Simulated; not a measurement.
**Ba: energies up the ladder**

The task, for Ba: energies up the ladder.

Computed with an electronic-structure code (the levels named in each step, unless a step's input says otherwise).

**1. The starting structure**

Structure file:

```xyz
1

Ba    0.0000    0.0000    0.0000
```

**2. Single point, PBE0/def2-TZVPP**

Input file input.yaml:

```yaml
crystal:
  periodic: [false, false, false]
  atoms:
    - { symbol: Ba, position_ang: [0.0, 0.0, 0.0] }
basis:
  gaussian: { orbitals: def2-TZVPP }
hamiltonian:
  xc: pbe0
```

The run is started by

```sh
dft run input.yaml --threads 1 --pin off --max-ram 2560MiB --backend cpu --events-out ev --progress --plain --runs-dir out
```

After this run come: Single point, PBE/def2-TZVPP; Single point, r2SCAN/def2-TZVPP; Single point, B3LYP/def2-TZVPP; Single point, wB97M-V/def2-TZVPP; Single point, B2PLYP/def2-TZVPP; Single point, LDA/def2-TZVPP; Single point, PBE0/def2-SVP; Single point, PBE/def2-SVP.

What does the calculation give? Wanted: energy at PBE/def2-SVP.

As calculated:

| quantity | value |
| --- | --- |
| energy at PBE/def2-SVP | -692.268 eV |

These totals serve in differences with atoms or fragments at the same level; alone they don't rank the methods. Heavy atoms carry effective core potentials in def2 sets, and spin-orbit coupling is left out.

**Sources of the measured values.**

The free barium atom has no bonds and carries a closed 6s² valence shell outside a xenon-like core, so its ground state is ¹S₀. Removing one of the two 6s electrons takes 5.212 eV [2], given also as 5.211 eV [4] and 5.21 eV [3]; all three are compiled values, and they agree to within 0.002 eV.

An added electron enters the 6p shell and is weakly bound. Compiled results from laser photodetachment thresholds, detected by resonant ionisation on a negative-ion beam, place the ²P₁/₂ ground level of Ba⁻ 144.62 ± 0.06 meV below the neutral ground state, which is the electron affinity, and the ²P₃/₂ level 89.60 ± 0.06 meV below it [1]. The spin-orbit splitting of 55.02 meV is decisive for a comparison: a calculation without spin-orbit coupling corresponds to the degeneracy-weighted mean of the two levels, where the binding is about 37 meV smaller than the electron affinity. The similar figure of 144.2 ± 0.5 meV is a different quantity, the binding of metastable Ba⁻ (5d6s6p ⁴F₉/₂) relative to excited Ba (5d6s ³D₃) [1].

Promoting a 6s electron to 6p gives the 6s6p ¹P₁ state, reached by the strongest transition from the ground state in vacuum [5]. The optical values here are for atoms held in solid rare gases at 10 K. White-light absorption of atomic deposits peaks near 530 nm in argon and, for the central peak, near 558 nm in xenon [5]. Relative to the vacuum line, these are shifts of about 23 nm to the blue and 5 nm to the red.

In xenon matrices made by depositing Ba⁺ ions, laser-excited fluorescence of the neutral atom separates three pairs of excitation and emission maxima: 559 and 568 nm, 564 and 575 nm, and 560 and 590 nm [5]. The emission maxima include relaxation of the surrounding matrix and do not represent vertical excitation energies of the free atom.

Sources

[1] a printed reference work, on negative ion binding energies by laser photodetachment
[2] a printed reference work, on gas-phase ion energetics of barium and beryllium species
[3] a printed reference work, on etchants and physical properties of arsenic and barium
[4] a printed reference work, on electron configurations and ionisation energies of atoms
[5] "Spectroscopy of Ba and Ba$^+$ deposits in solid xenon for barium tagging in nEXO" (2014, arXiv:1410.2624)

Cost: 9 timed runs behind this took 0.41 to 4.1 s of wall time each (median 0.78 s), on one thread of Intel Xeon Platinum 8259CL (Skylake/Cascade Lake). For example: LDA/def2-TZVPP single point, 0.41 s; PBE/def2-SVP single point, 0.61 s; PBE0/def2-TZVPP single point, 0.61 s; PBE/def2-TZVPP single point, 0.79 s; B2PLYP/def2-TZVPP single point, 1.1 s; wB97M-V/def2-TZVPP single point, 4.1 s. The times give a sense of scale, and aren't a controlled comparison. The hosts were shared, so the times are rough. The program was a development build.
